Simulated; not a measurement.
# SmSb: a trial structure relaxed, part 2 of 2

Where does this trial cell of SmSb go when cell and atoms are let free?

DFT PBE, scalar-relativistic, plane waves, PAW; 4f electrons in the core of a trivalent norm-conserving potential. Earlier steps stand in the parts before.

### 4 Full relaxation

The end of the coarse run is made exact in the group found at a tolerance of 0.06 Å and reduced to its primitive cell.

input.yaml

```yaml
crystal:
  lattice:
    - [0.0, 3.1570564877, 3.1570564877]
    - [3.1570564877, 0.0, 3.1570564877]
    - [3.1570564877, 3.1570564877, 0.0]
  atoms:
    - { symbol: Sm, position: [0.0, 0.0, 0.0] }
    - { symbol: Sb, position: [0.5, 0.5, 0.5] }
basis:
  ecutwfc: 690
kpoints:
  mp_grid: { grid: [16, 16, 16] }
hamiltonian:
  xc: pbe
  pseudopotentials:
    kind: paw
    paw: { Sm: "pseudopotentials/pbe/nc/lanthanide_3plus/Sm.nc.paw" }
scf:
  occupations: { method: gaussian, width: 0.1 }
output:
  forces: true
  stress: true
  eigenvalues: true
  write_density: true
  write_potential: true
  elf: true
  volumetric_format: npy
relax:
  adjacent_minimum: "off"
  f_tol: 0.01
  max_steps: 80
  cell: { stress_tol: 0.05 }
```

On the command line:

```console
dft run input.yaml --threads 1 --pin off --max-ram 2560MiB --backend cpu --events-out ev --progress --plain --runs-dir out
```

The program printed, cut to the lines that bear on the results:

```text
Warning: RAYON_NUM_THREADS=1 ignored (pool sized by the plan → 1); use --threads N
Sm: read from a norm-conserving record beside PAW files; such a site has no one-centre terms, and under a hybrid no exact exchange with its core (scaled_semilocal), whatever hamiltonian.pseudopotentials.frozen_core_exchange says
[...]
Pseudopotentials: kind: paw
Pseudopotential: Sm, nc, valence charge 11, recommended cutoff 680.284656 eV (normal), <dir>
Pseudopotential: Sb, paw, valence charge 15, recommended cutoff 420 eV (normal), Sb.paw
Functional definition: PBE
[...]
Crystal: 2 atoms, lattice volume = 62.933 Å³
Basis set: ecut = 690 eV, 2637 PW (Γ), exchange–correlation on 80×80×80 points (8 copies of the dense FFT grid, shifted against one another)
Bands: 17, of which v1, the nominal top of the filled ones, is band 13 counted from 1 (12 counted from 0)
Symmetry: 48 space group operations
[...]
       -0.001195      -0.000000      -0.000000
       -0.000000      -0.001195      -0.000000
       -0.000000      -0.000000      -0.001195
  P = ⅓ Tr σ = -0.0012 GPa (-0.012 kbar)
--- Band table (eV; the first three rows and the last of 145) ---
  k-point 0: bands = ["-31.1876", "-17.8736", "-17.8736", "-17.8426", "-17.8426", "-17.8426", "-10.5335", "-10.5335", "-10.5335", "0.4823", "10.8087", "10.8087", "10.8087", "11.1121", "11.1121", "11.1121", "11.7449"]
[...]
--- Relaxed structure (3 steps of the walk, 3 accepted, 1 SCFs on fresh bases) ---
  F+E_penalty+E_count = -7577.10170131 eV   max|allowed force component| = 4.010e-29 eV/Å   (the final SCF, on the basis selected at the relaxed cell)
  cell:  # Å, volume = 62.6751 Å³
    - [1.4187334328178477e-33, 3.1527418270559133, 3.1527418270559133]
    - [3.1527418270559133, -1.7301268150505079e-34, 3.1527418270559133]
    - [3.1527418270559133, 3.1527418270559133, 2.2664634473367883e-34]
  atoms:
    - { symbol: Sm, position: [2.605378090714723e-35, -2.9231071261679435e-35, -8.896412992864258e-36] }
    - { symbol: Sb, position: [0.5, 0.5, 0.5] }
```

Run time: 78 s. Hardware: 1 thread of Arm Neoverse V1, shared host; peak memory 0.54 GiB.

The steps of the relaxation:

```
step  E - E(step 1) (eV/cell)  largest force component (eV/Å)  pressure (GPa)  volume (Å³)
   1                   0.0000                          0.0000           -0.24        62.93
   2                  -0.0001                          0.0000            0.17        62.50
   3                  -0.0002                          0.0000            0.00        62.68
   4                  -0.0002                          0.0000            0.00        62.68
```

Step 1 is the start. Step 4 repeats the geometry before it on a plane-wave basis chosen anew for that cell, so its energy need not be comparable with the rows above.

Lengths and angles in the start's conventional setting:

|  | before | after | change |
| --- | --- | --- | --- |
| a (Å) | 6.314 | 6.305 | -0.1 % |
| b (Å) | 6.314 | 6.305 | -0.1 % |
| c (Å) | 6.314 | 6.305 | -0.1 % |
| volume (Å³/atom) | 31.47 | 31.34 | -0.4 % |
| shortest distance (Å) | 3.157 | 3.153 | -0.1 % |
| space group (0.01 Å) | Fm-3m | Fm-3m | same |

The run keeps the 48 symmetry operations of the start, so it could not have lowered the symmetry.

Axes a, b and c in the maps are those of this run's conventional cell (a, b, c = 6.305, 6.305, 6.305 Å).

Density in a lattice plane of the grid's cell (edges 6.31 and 6.31 Å, at 0.000 of the third edge), which holds Sm and Sb.

Ten even steps from '0' (0.07 e/Å³) to '9' (20.70 e/Å³):
```
001000000014641000000010
100000000001110000000000
000000000000000000000000
000000000000000000000000
000000000000000000000000
000000000000000000000000
000000000000000000000000
110000000000100000000001
641000000010001000000014
972000000010001000000027
641000000010001000000014
110000000000100000000001
000000000000000000000000
000000000000000000000000
000000000000000000000000
000000000000000000000000
000000000000000000000000
100000000001110000000000
001000000014641000000010
001000000027972000000010
```
Columns run along the first of these edges and rows up along the second, over one cell in 24 and 20 even steps from the bottom left corner. Atoms in the plane (fractional): Sm at (0.00, 0.00), Sm at (0.50, 0.50), Sb at (0.00, 0.50), Sb at (0.50, 1.00).

ELF in the same plane.

Ten even steps from ' ' (0.00) to '@' (0.87):
```
--**@@@@++::==**++--..      ..--++**==::++@@@@**
@@@@@@##::..==****==--::..::--==****==..::##@@@@
%%##++::....--**##**++======++**##**--....::++##
--::........::==**##**********##**==::........::
======----::::::----==========----::::::----====
******##**==::........::--::........::==**##****
====++**##**--....::++##%%##++::....--**##**++==
..::--==****==..::##@@@@@@@@@@##::..==****==--::
    ..--++**==::++@@@@**--**@@@@++::==**++--..  
      --++**==::**@@%%..  ..%%@@**::==**++--    
    ..--++**==::++@@@@**--**@@@@++::==**++--..  
..::--==****==..::##@@@@@@@@@@##::..==****==--::
====++**##**--....::++##%%##++::....--**##**++==
******##**==::........::--::........::==**##****
======----::::::----==========----::::::----====
--::........::==**##**********##**==::........::
%%##++::....--**##**++======++**##**--....::++##
@@@@@@##::..==****==--::..::--==****==..::##@@@@
--**@@@@++::==**++--..      ..--++**==::++@@@@**
  ..%%@@**::==**++--          --++**==::**@@%%..
```
Columns run along the first of these edges and rows up along the second, over one cell in 24 and 20 even steps from the bottom left corner. Atoms in the plane (fractional): Sm at (0.00, 0.00), Sm at (0.50, 0.50), Sb at (0.00, 0.50), Sb at (0.50, 1.00).

Both are smooth fields of the valence electrons: close to the nuclei they are not physical.

The highest ELF values outside the cores: 0.65 beside Sb, off the lines to its neighbours, 1.4 Å from Sb.

### 5 Changed: accuracy medium, ecutwfc left out

input.yaml

```yaml
crystal:
  lattice:
    - [0.0, 3.1527418271, 3.1527418271]
    - [3.1527418271, 0.0, 3.1527418271]
    - [3.1527418271, 3.1527418271, 0.0]
  atoms:
    - { symbol: Sm, position: [0.0, 0.0, 0.0] }
    - { symbol: Sb, position: [0.5, 0.5, 0.5] }
kpoints:
  mp_grid: { grid: [16, 16, 16] }
hamiltonian:
  xc: pbe
  pseudopotentials:
    kind: paw
    paw: { Sm: "pseudopotentials/pbe/nc/lanthanide_3plus/Sm.nc.paw" }
scf:
  occupations: { method: gaussian, width: 0.1 }
output:
  forces: true
  eigenvalues: true
  stress: true
accuracy: medium
```

On the command line:

```console
dft run input.yaml --threads 1 --pin off --max-ram 2560MiB --backend cpu --events-out ev --progress --plain --runs-dir out
```

The program printed, cut to the lines that bear on the results:

```text
Warning: RAYON_NUM_THREADS=1 ignored (pool sized by the plan → 1); use --threads N
Sm: read from a norm-conserving record beside PAW files; such a site has no one-centre terms, and under a hybrid no exact exchange with its core (scaled_semilocal), whatever hamiltonian.pseudopotentials.frozen_core_exchange says
[...]
[... 4 set-up lines as earlier in the session ...]
[...]
Crystal: 2 atoms, lattice volume = 62.675 Å³
Basis set: ecut = 680.284656 eV, 2565 PW (Γ), exchange–correlation on 80×80×80 points (8 copies of the dense FFT grid, shifted against one another)
Bands: 17, of which v1, the nominal top of the filled ones, is band 13 counted from 1 (12 counted from 0)
[... 1 set-up line as earlier in the session ...]
[...]
SCF iter   7: F=-7577.101683 eV  HF=-7577.101683 eV  |F-HF|=5.11e-8  |Δ(HF+E_count)|=   7.79e-7  Δρ=1.04e-5  dr2=4.08e-8  ethr=3.85e-10  ⟨swp⟩=6.7  Hψ=14394  notcnv=0
[...]
SCF converged after 7 iterations
Free energy (F): -7577.101683 eV
[...]
E sigma→0 (E₀):  -7577.100893 eV
Entropy (-TS):   -0.001580 eV (-0.790 meV/atom)
Fermi energy:    10.098520 eV
[...]
--- Forces (eV/Å), atoms counted from 1 ---
  atom   1  Sm    -0.00000000     0.00000000     0.00000000
  atom   2  Sb     0.00000000     0.00000000     0.00000000
[...]
--- Stress (GPa, compression-positive) ---
       -0.001233      -0.000000       0.000000
       -0.000000      -0.001233       0.000000
        0.000000      -0.000000      -0.001233
  P = ⅓ Tr σ = -0.0012 GPa (-0.012 kbar)
--- Band table (eV; the first three rows and the last of 145) ---
  k-point 0: bands = ["-31.1877", "-17.8736", "-17.8736", "-17.8425", "-17.8425", "-17.8425", "-10.5336", "-10.5336", "-10.5336", "0.4823", "10.8087", "10.8087", "10.8087", "11.1121", "11.1121", "11.1121", "11.7448"]
[...]
```

It took 16 s on 1 thread of Arm Neoverse V1, shared host; peak memory 0.51 GiB.

```tsv
run	ending	energy change	pressure (GPa)	gap (eV)	force (eV/Å)	cycles	time
step 4	converged	0	0.0	0.00	0.00	-	78 s
variant	converged	0.0 meV/atom	0.0	0.00	0.00	7	16 s
```

Changing the accuracy level and cutoff leaves the energy as it was (0.0 meV/atom).

### 6 Summary of results

The summary covers parts 1 to 2. Changes of volume or cell count from the first structure of part 1.

| quantity | value |
| --- | --- |
| symmetry at the end (tolerance 0.05 Å) | space group Fm-3m (No. 225) |
| conventional cell | a = 6.305 Å, b = 6.305 Å, c = 6.305 Å, α = 90.00°, β = 90.00°, γ = 90.00° |
| volume | 31.34 Å³/atom |
| energy over the elements | -1.19 eV/atom |
| gap on the mesh | none (metal) |

The space group Fm-3m (No. 225) is kept, and the volume per atom grows by 12.5 % from the first guess. A negative formation energy is needed for stability but isn't enough; other structures and compounds were not set against it here. No finished test with a distortion of lower symmetry is shown, so the end may be a saddle point. Spin-orbit coupling is left out for Sb, Sm. The lanthanide's 4f electrons sit in the core of its potential, so it is trivalent by construction and shows no f bands or moments.

